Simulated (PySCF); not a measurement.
# SiH4 (SMILES [H][Si]([H])([H])[H]) at B2PLYP/STO-3G

Aim: the energy change on altering one bond length of SiH4 at B2PLYP/STO-3G, from 2 runs. 

Program for the calculation: PySCF 2.14.0.

13 further runs of the same task are left out: 1 that didn't finish, 12 set aside as unsound or not needed.

**Experimental background.**

All values here are for the gas-phase molecule and come from reference works, so they suit general comparison rather than fine tests. The Si–H bond length is given as 1.480 ± 0.005 Å [3], with 1.479 Å [1] and 1.481 Å [2] beside it.

The vibrational fundamentals include the symmetric stretch ν₁ (a₁) at 2187.0 cm⁻¹, the antisymmetric stretch ν₃ (t₂) at 2190.6 cm⁻¹ and the bend ν₄ (t₂) at 914.2 cm⁻¹ [7]. Anharmonicity puts the observed stretches roughly 80 cm⁻¹ below harmonic frequencies, far more than the gap between the two.

The standard enthalpy of formation of the gas is 34.3 kJ/mol [4]; another compilation gives 8.2 kcal/mol at 298.15 K [6], which is the same value within rounding. Relative to a static reaction energy from solid silicon and H₂, zero-point motion raises the enthalpy by about 20 kJ/mol, and thermal terms at room temperature lower it by about 10 kJ/mol.

The first ionisation energy is 11.00 ± 0.02 eV [10]. This corresponds to the adiabatic threshold; vertical ionisation lies more than 1 eV higher, because the cation distorts strongly from the tetrahedral shape.

For the Si 2p core level, Rydberg series limits in soft X-ray absorption lie at 107.2 eV (2p₃/₂) and 107.8 eV (2p₁/₂) [9]. The difference of 0.6 eV is the spin-orbit splitting. Photoelectron spectroscopy gives a Si 2p binding energy of 107.1 eV [12], slightly below both limits.

Gas-kinetic measurements give Arrhenius activation energies for hydrogen abstraction. For attack by CF₃ they are 4.9 kcal/mol with SiH₄ and 6.0 kcal/mol with SiD₄; for CH₃ they are 6.9 and 8.2 kcal/mol [8]. Deuteration thus raises the activation energy by 1.1 and 1.3 kcal/mol, in the direction expected from the lower zero-point energy of the Si–D bond. These are fitted rate parameters, not classical barrier heights.

The remaining values are less secure. The bend ν₂ (e) is listed at 974.6 cm⁻¹ [7], a little above the usual value of about 970 cm⁻¹. Stretching frequencies of 2180 cm⁻¹ (symmetric) and 2183 cm⁻¹ (antisymmetric) [1] are old and several cm⁻¹ too low. A formation enthalpy of 30.54 kJ/mol [5] is likewise an older figure, below the now usual 34 kJ/mol. The average dipole polarizability of 5.44 × 10⁻²⁴ cm³ [11] is unusually high, the usual value being about 4.8 × 10⁻²⁴ cm³.

Sources

[1] a printed reference work, on XH stretching frequencies of simple hydrides
[2] a printed reference work, on equilibrium geometries of small hydride molecules
[3] a printed reference work, on bond lengths and angles of inorganic molecules
[4] a printed reference work, on standard thermodynamic data of inorganic substances
[5] a printed reference work, on standard thermochemical data of inorganic and organic substances
[6] a printed reference work, on standard thermochemical properties of inorganic compounds
[7] a printed reference work, on vibrational frequencies of small polyatomic molecules
[8] a printed reference work, on gas-phase hydrogen abstraction by radicals from silanes
[9] a printed reference work, on synchrotron absorption and photoionization spectroscopy of molecules
[10] a printed reference work, on ionisation energies of gas-phase atoms and small molecules
[11] a printed reference work, on average electric dipole polarizabilities of molecules
[12] a printed reference work, on core-level binding energies from photoelectron spectroscopy

This is context; the session makes no direct comparison.

## (1) The molecule

The species is SiH4 (5 atoms), meant as a singlet with charge 0. SMILES: `[H][Si]([H])([H])[H]`. Geometry: relaxed at GFN2-xTB.

Bond lengths: Si1–H2 1.461 Å, Si1–H3 1.461 Å, Si1–H4 1.461 Å, Si1–H5 1.461 Å. Angles: H2–Si1–H3 109.5°, H2–Si1–H4 109.5°, H2–Si1–H5 109.5°, H3–Si1–H4 109.5°, H3–Si1–H5 109.5°, H4–Si1–H5 109.5°.

## (2) The energy at B2PLYP/STO-3G

The input, job.py:

```python
# SiH4
from pyscf import gto, dft, mp

mol = gto.M(
    atom='''
Si   0.000060  -0.000040   0.000090
H    0.011300  -0.019430   1.460880
H    1.373450   0.011260  -0.497760
H   -0.696580   1.196700  -0.465720
H   -0.688230  -1.188490  -0.497490
''',
    basis='sto-3g',
    verbose=3,
    max_memory=1860,
)

mf = dft.RKS(mol, xc='0.53*HF + 0.47*B88, 0.73*LYP')
mf.grids.level = 5
mf.conv_tol = 1e-10
mf.kernel()
if not mf.converged:
    mf = mf.newton().run(mf.mo_coeff, mf.mo_occ)

pt = mp.MP2(mf, frozen=5).run()
e_tot = mf.e_tot + 0.27 * pt.e_corr
print('PT2 part  %.8f' % (0.27 * pt.e_corr))
print('E = %.10f Eh' % e_tot)
```

Launch:

```bash
$ OMP_NUM_THREADS=1 python job.py
```

Output:

```text
converged SCF energy = -288.34431986623
E(RMP2) = -288.401400626343  E_corr = -0.0570807601127793
E(SCS-RMP2) = -288.412328568234  E_corr = -0.0680087020042071
PT2 part  -0.01541181
E = -288.3597316715 Eh
```

It took 1.7 s on 1 thread of Arm Neoverse V1, shared host; peak memory 0.17 GiB.

## (3) The distorted shape

The input, run.py:

```python
from pyscf import gto, dft, mp

molecule = gto.Mole()
molecule.atom = '''
Si      -1.098660      -0.009080       0.398373
H       -1.087420      -0.028470       1.859163
H        1.373450       0.011260      -0.497760
H       -1.795300       1.187660      -0.067437
H       -1.786950      -1.197530      -0.099207
'''
molecule.spin = 0
molecule.max_memory = 1860
molecule.basis = 'sto-3g'
molecule.verbose = 4
molecule.build()

myscf = dft.RKS(molecule, xc='0.53*HF + 0.47*B88, 0.73*LYP')
myscf.conv_tol = 1e-10
myscf.grids.level = 5
myscf.kernel()
if not myscf.converged:
    myscf = myscf.newton().run(myscf.mo_coeff, myscf.mo_occ)

pt = mp.MP2(myscf, frozen=5).run()
e_final = myscf.e_tot + 0.27 * pt.e_corr
print('PT2 part  %.8f' % (0.27 * pt.e_corr))
print('E(%s) = %.9f' % ('B2PLYP', e_final))
```

Launch:

```bash
$ OMP_NUM_THREADS=1 python run.py
```

Output:

```text
PySCF version 2.14.0

[INPUT] num. atoms = 5
[INPUT] num. electrons = 18
[INPUT] charge = 0
[INPUT] spin (= nelec alpha-beta = 2S) = 0
[INPUT] symmetry False subgroup None
[INPUT] Mole.unit = angstrom
[INPUT] Symbol           X                Y                Z      unit          X                Y                Z       unit  Magmom
[INPUT]  1 Si    -1.098660000000  -0.009080000000   0.398373000000 AA   -2.076166504015  -0.017158713211   0.752815865421 Bohr   0.0
[INPUT]  2 H     -1.087420000000  -0.028470000000   1.859163000000 AA   -2.054925982375  -0.053800502766   3.513308890925 Bohr   0.0
[INPUT]  3 H      1.373450000000   0.011260000000  -0.497760000000 AA    2.595444345784   0.021278316163  -0.940630075764 Bohr   0.0
[INPUT]  4 H     -1.795300000000   1.187660000000  -0.067437000000 AA   -3.392625311432   2.244352129101  -0.127437460662 Bohr   0.0
[INPUT]  5 H     -1.786950000000  -1.197530000000  -0.099207000000 AA   -3.376846098292  -2.263003725950  -0.187474059640 Bohr   0.0

nuclear repulsion = 19.1623150634611
number of shells = 9
number of NR pGTOs = 39
number of NR cGTOs = 13
basis = sto-3g
ecp = {}

******** <class 'pyscf.dft.rks.RKS'> ********
method = RKS
initial guess = minao
damping factor = 0
level_shift factor = 0
DIIS = <class 'pyscf.scf.diis.CDIIS'>
diis_start_cycle = 1
diis_space = 8
diis_damp = 0
SCF conv_tol = 1e-10
SCF conv_tol_grad = None
SCF max_cycles = 50
direct_scf = True
direct_scf_tol = 1e-13
XC library pyscf.dft.libxc version 7.0.0
    S. Lehtola, C. Steigemann, M. J.T. Oliveira, and M. A.L. Marques.,  SoftwareX 7, 1–5 (2018)
XC functionals = 0.53*HF + 0.47*B88, 0.73*LYP
    A. D. Becke.,  Phys. Rev. A 38, 3098 (1988)
    C. Lee, W. Yang, and R. G. Parr.,  Phys. Rev. B 37, 785 (1988)
    B. Miehlich, A. Savin, H. Stoll, and H. Preuss.,  Chem. Phys. Lett. 157, 200 (1989)
radial grids:
    Treutler-Ahlrichs [JCP 102, 346 (1995); DOI:10.1063/1.469408] (M4) radial grids

becke partition: Becke, JCP 88, 2547 (1988); DOI:10.1063/1.454033
pruning grids: <function nwchem_prune>
grids dens level: 5
symmetrized grids: False
atomic radii adjust function: <function treutler_atomic_radii_adjust>
small_rho_cutoff = 0
Set gradient conv threshold to 1e-05
Initial guess from minao.
tot grids = 137712
init E= -287.626079791955
  HOMO = -0.193040230064624  LUMO = -0.0258956910500768  gap/eV = 4.54823
cycle= 1 E= -288.092929229934  delta_E= -0.467  |g|= 0.221  |ddm|= 2.12
  HOMO = -0.154809879359664  LUMO = 0.0973262103777706  gap/eV = 6.86097
cycle= 2 E= -288.041535014302  delta_E= 0.0514  |g|= 0.34  |ddm|= 1.38
  HOMO = -0.17172253082209  LUMO = 0.0644756578036512  gap/eV = 6.42728
cycle= 3 E= -288.131721174624  delta_E= -0.0902  |g|= 0.00633  |ddm|= 0.863
  HOMO = -0.181822530219142  LUMO = 0.0682114376873628  gap/eV = 6.80377
cycle= 4 E= -288.131750945437  delta_E= -2.98e-05  |g|= 0.00156  |ddm|= 0.0197
  HOMO = -0.179942783846038  LUMO = 0.0680300586867822  gap/eV = 6.74768
cycle= 5 E= -288.131752991194  delta_E= -2.05e-06  |g|= 5.12e-05  |ddm|= 0.00441
  HOMO = -0.179805980667744  LUMO = 0.0678871665107026  gap/eV = 6.74007
cycle= 6 E= -288.13175299246  delta_E= -1.27e-09  |g|= 7.44e-06  |ddm|= 0.000116
  HOMO = -0.179804836921027  LUMO = 0.0678895235803049  gap/eV = 6.74011
cycle= 7 E= -288.1317529925  delta_E= -3.95e-11  |g|= 4.94e-07  |ddm|= 1.73e-05
  HOMO = -0.179804478810443  LUMO = 0.0678895745784546  gap/eV = 6.74010
Extra cycle  E= -288.1317529925  delta_E= -1.14e-13  |g|= 7.78e-07  |ddm|= 3.11e-06
converged SCF energy = -288.1317529925

******** <class 'pyscf.mp.mp2.RMP2'> ********
nocc = 4, nmo = 8
frozen orbitals 5
E(RMP2) = -288.257543066058  E_corr = -0.125790073557877
E(SCS-RMP2) = -288.280849687031  E_corr = -0.149096694530961
E_corr(same-spin) = -0.00213622354441346
E_corr(oppo-spin) = -0.123653850013464
PT2 part  -0.03396332
E(B2PLYP) = -288.165716312
```

Run time: 1.8 s. Hardware: 1 thread of Arm Neoverse V1, shared host; peak memory 0.17 GiB.

## (4) Outcome

Level: B2PLYP/STO-3G, 5 core orbitals frozen.

| quantity | value |
| --- | --- |
| first shape: total energy | -288.35973 Eh |
| first shape: dipole moment (SCF part) | 0.00 D |
| first shape: HOMO energy (SCF part's orbitals) | -9.51 eV |
| first shape: LUMO energy (SCF part's orbitals) | 11.21 eV |
| first shape: HOMO–LUMO gap (SCF part's orbitals) | 20.72 eV |
| distorted shape: total energy | -288.16572 Eh |
| distorted shape: dipole moment (SCF part) | 1.06 D |
| distorted shape: HOMO energy (SCF part's orbitals) | -4.89 eV |
| distorted shape: LUMO energy (SCF part's orbitals) | 1.85 eV |
| distorted shape: HOMO–LUMO gap (SCF part's orbitals) | 6.74 eV |
| energy change with the Si1–H3 bond stretched from 1.461 to 2.630 Å | 5.279 eV |

What this shows: With the Si1–H3 bond stretched from 1.461 to 2.630 Å the energy rises by 5.28 eV (509 kJ/mol). The first shape isn't relaxed at this level, so the change isn't measured from a minimum. A restricted reference can't describe the breaking bond well at this length. The minimal basis adds a large error of its own. Mulliken charges (distorted shape) run from -0.15 on H3 to +0.53 on Si1.
